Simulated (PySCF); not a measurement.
# singlet [NO2]+: levels of theory compared

Aim: a comparison of 5 runs (B2PLYP/STO-6G, M06-2X/STO-6G, PBE/STO-6G, BCCD(T)/STO-6G, CCSDTQ/STO-6G) of singlet [NO2]+. The job is set up through a Python script.

Program for the calculation: PySCF 2.14.0.

17 further runs of the same task are left out: 7 that didn't finish, 10 set aside as unsound or not needed.

**What is known from experiment.**

Nitrogen dioxide is a bent molecule. In the gas phase, a compiled structure gives an N–O bond length of 1.188 ± 0.005 Å and an O–N–O angle of 134.10 ± 0.25° [4].

Its compiled enthalpy of formation from the elements, for the ideal gas at 0 K, is 8.59 ± 0.2 kcal/mol [1]. At 298 K, reference works give 34.23 ± 0.5 kJ/mol [2] and 7.93 kcal/mol [3]. The second of these is about 33 kJ/mol, so the two differ by roughly 1 kJ/mol, more than the uncertainty attached to the first. The molar heat capacity of the gas at constant volume is listed as 6.9 cal/(mol K) at room temperature [8].

The first adiabatic ionisation energy is 9.586 ± 0.002 eV [6] and the electron affinity 2.273 eV [7], both compiled values. The gas-phase proton affinity is tabulated as 591.0 kJ/mol [5]. For the oxygen 1s level, a compilation of gas-phase photoelectron data gives a binding energy of 541.3 eV [11].

The permanent electric dipole moment is listed as 0.316 × 10⁻¹⁸ esu cm, and the mean polarisability volume as 30.2 × 10⁻²⁵ cm³ [9].

In the near infrared, the ν₁+3ν₃ combination band of the main isotopologue, ¹⁶O¹⁴N¹⁶O, is centred at 5984.7 cm⁻¹, a value quoted from earlier work [10]. The same band of ¹⁸O¹⁴N¹⁸O was first observed at 5854 cm⁻¹, with a Fourier-transform spectrometer coupled to an optical cavity that lengthens the absorption path [10]. That measurement was made at room temperature on a gas mixture at a total pressure of 8.2 mbar, prepared by oxygen exchange between NO₂ and H₂¹⁸O [10]. Replacing both oxygen atoms thus lowers the band centre by about 131 cm⁻¹. Because of anharmonicity, both centres lie below the corresponding sums of harmonic wavenumbers.

Sources

[1] a printed reference work, on enthalpies of formation of small gas molecules
[2] a printed reference work, on thermodynamic properties of minerals and nitrogen compounds
[3] a printed reference work, on thermochemical properties of nickel, niobium and nitrogen compounds
[4] a printed reference work, on bond lengths and angles of inorganic molecules
[5] a printed reference work, on gas-phase proton affinities and ionisation energies
[6] a printed reference work, on ionisation energies of gas-phase atoms and small molecules
[7] a printed reference work, on electron affinities and ionization of atoms and molecules
[8] a printed reference work, on kinetic theory and specific heats of gases
[9] a printed reference work, on physical properties of adsorbate gases and vapors
[10] "Experimental observation of the ν1+3ν3 combination bands of 16O14N18O and 18O14N18O in the near infrared spectral region" (2024, doi:10.1016/j.heliyon.2024.e24853)
[11] a printed reference work, on core-level binding energies from photoelectron spectroscopy

This is context; the session makes no direct comparison.

## Step 1: The system as given

The species is [NO2]+ (3 atoms), meant as a singlet with charge +1. SMILES of the parent species: `[O]N=O`. Geometry: relaxed at PBE0-D4/def2-TZVP. That shape belongs to the parent species and isn't relaxed for this state.

Bond lengths: O1–N2 1.183 Å, N2–O3 1.183 Å. Angles: O1–N2–O3 134.8°.

## Step 2: The energy at B2PLYP/STO-6G (run 1)

Input file input.py:

```python
from pyscf import gto, dft, mp

molecule = gto.M(
    atom=[
    ('O', (0.209760, -1.082190, 0.000620)),
    ('N', (-0.265470, -0.009110, -0.145890)),
    ('O', (0.055690, 1.091300, 0.145270)),
],
    charge=1,
    verbose=4,
    max_memory=1860,
    basis='sto-6g',
)

calc0 = dft.RKS(molecule, xc='0.53*HF + 0.47*B88, 0.73*LYP')
calc0.grids.level = 5
calc0.conv_tol = 1e-10
calc0.kernel()
if not calc0.converged:
    calc0 = calc0.newton().run(calc0.mo_coeff, calc0.mo_occ)

pt = mp.MP2(calc0, frozen=3).run()
e_final = calc0.e_tot + 0.27 * pt.e_corr
print('PT2 part  %.8f' % (0.27 * pt.e_corr))
print('Final energy', e_final)
```

Started as:

```console
$ OMP_NUM_THREADS=1 python input.py
```

The program printed:

```text
PySCF version 2.14.0

[... 71 lines left out ...]
converged SCF energy = -203.51372373616
[... 1 line left out ...]
******** <class 'pyscf.mp.mp2.RMP2'> ********
nocc = 8, nmo = 12
frozen orbitals 3
E(RMP2) = -203.976031837392  E_corr = -0.46230810123129
E(SCS-RMP2) = -203.956267020866  E_corr = -0.442543284705727
E_corr(same-spin) = -0.129492042429024
E_corr(oppo-spin) = -0.332816058802266
PT2 part  -0.12482319
Final energy -203.63854692349273
```

It took 2.2 s on 1 thread of Arm Neoverse V1, shared host; peak memory 0.18 GiB.

## Step 3: The energy at M06-2X/STO-6G (run 2)

Input file job.py:

```python
from pyscf import gto, dft

mol = gto.M(
    atom=[
    ('O', (0.209760, -1.082190, 0.000620)),
    ('N', (-0.265470, -0.009110, -0.145890)),
    ('O', (0.055690, 1.091300, 0.145270)),
],
    verbose=3,
    charge=1,
    basis='sto-6g',
    max_memory=1860,
)

myscf = dft.RKS(mol)
myscf.xc = 'm06-2x'
myscf.conv_tol = 1e-10
myscf.grids.level = 5
myscf.kernel()
if not myscf.converged:
    myscf = myscf.newton().run(myscf.mo_coeff, myscf.mo_occ)

e_final = myscf.e_tot
print('E(%s) = %.9f' % ('M06-2X', e_final))
```

Started as:

```console
$ OMP_NUM_THREADS=1 python job.py
```

The program printed:

```text
converged SCF energy = -203.773693793086
E(M06-2X) = -203.773693793
```

Run time: 2.7 s. Hardware: 1 thread of Arm Neoverse V1, shared host; peak memory 0.18 GiB.

Runs 3 to 4 aren't shown in full; the table further down has their settings and results.

## Step 4: A single-point energy at CCSDTQ/STO-6G (run 5)

Input file calc.py:

```python
from pyscf import gto, scf, cc

system = gto.Mole()
system.atom = '''
O        0.209760      -1.082190       0.000620
N       -0.265470      -0.009110      -0.145890
O        0.055690       1.091300       0.145270
'''
system.verbose = 3
system.charge = 1
system.max_memory = 1860
system.basis = 'sto-6g'
system.build()

mf = scf.RHF(system)
mf.conv_tol = 1e-10
mf.kernel()
if not mf.converged:
    mf = mf.newton().run(mf.mo_coeff, mf.mo_occ)

mycc = cc.CCSDTQ(mf, frozen=3)
mycc.kernel()
e_tot = mycc.e_tot
print(f'total energy: {e_tot:.8f} hartree')
```

Started as:

```console
$ OMP_NUM_THREADS=1 python calc.py
```

The program printed:

```text
converged SCF energy = -202.846331469646
_make_eris_incore_RCCSDTQ
RCCSDTQ converged
E(RCCSDTQ) = -203.1572930219522   E_corr = -0.310961552305847
E_corr(same-spin) = -0.0686738997412993
E_corr(oppo-spin) = -0.242287652564548
total energy: -203.15729302 hartree
```

It took 13 s on 1 thread of Arm Neoverse V1, shared host; peak memory 0.12 GiB.

## Step 5: The series

| run | level | frozen core orbitals | integration grid | energy (Eh) | HOMO energy (eV) | LUMO energy (eV) | HOMO–LUMO gap (eV) | wall time |
| --- | --- | --- | --- | --- | --- | --- | --- | --- |
| 1 | B2PLYP/STO-6G | 3 | 5 | -203.638547 | -20.97 | -12.50 | 8.47 | 2.2 s |
| 2 | M06-2X/STO-6G | – | 5 | -203.773694 | -21.00 | -12.81 | 8.19 | 2.7 s |
| 3 | PBE/STO-6G | – | 5 | -203.694891 | -18.05 | -15.19 | 2.86 | 2.1 s |
| 4 | BCCD(T)/STO-6G | 3 | – | -203.157003 | – | – | – | 1.2 s |
| 5 | CCSDTQ/STO-6G | 3 | – | -203.157293 | -23.20 | -9.55 | 13.65 | 13 s |

## Step 6: Results

| quantity | value |
| --- | --- |
| run 5: total energy | -203.15729 Eh |
| run 5: HOMO energy (Hartree–Fock orbitals) | -23.20 eV |
| run 5: LUMO energy (Hartree–Fock orbitals) | -9.55 eV |
| run 5: HOMO–LUMO gap (Hartree–Fock orbitals) | 13.65 eV |
| run 5: correlation energy (3 core orbitals frozen) | -311.0 mEh |
| run 5: T1 diagnostic | 0.024 |

In words: Over runs 1, 2, 3 the HOMO–LUMO gap runs from 2.86 eV (PBE/STO-6G) to 8.47 eV (B2PLYP/STO-6G). A double hybrid's value is that of its SCF part. Totals of different functionals can't be ranked against each other. In runs 1, 2, 3, 4, 5 the basis is minimal, so the values are rough. All runs together took 21 s, the longest 13 s.
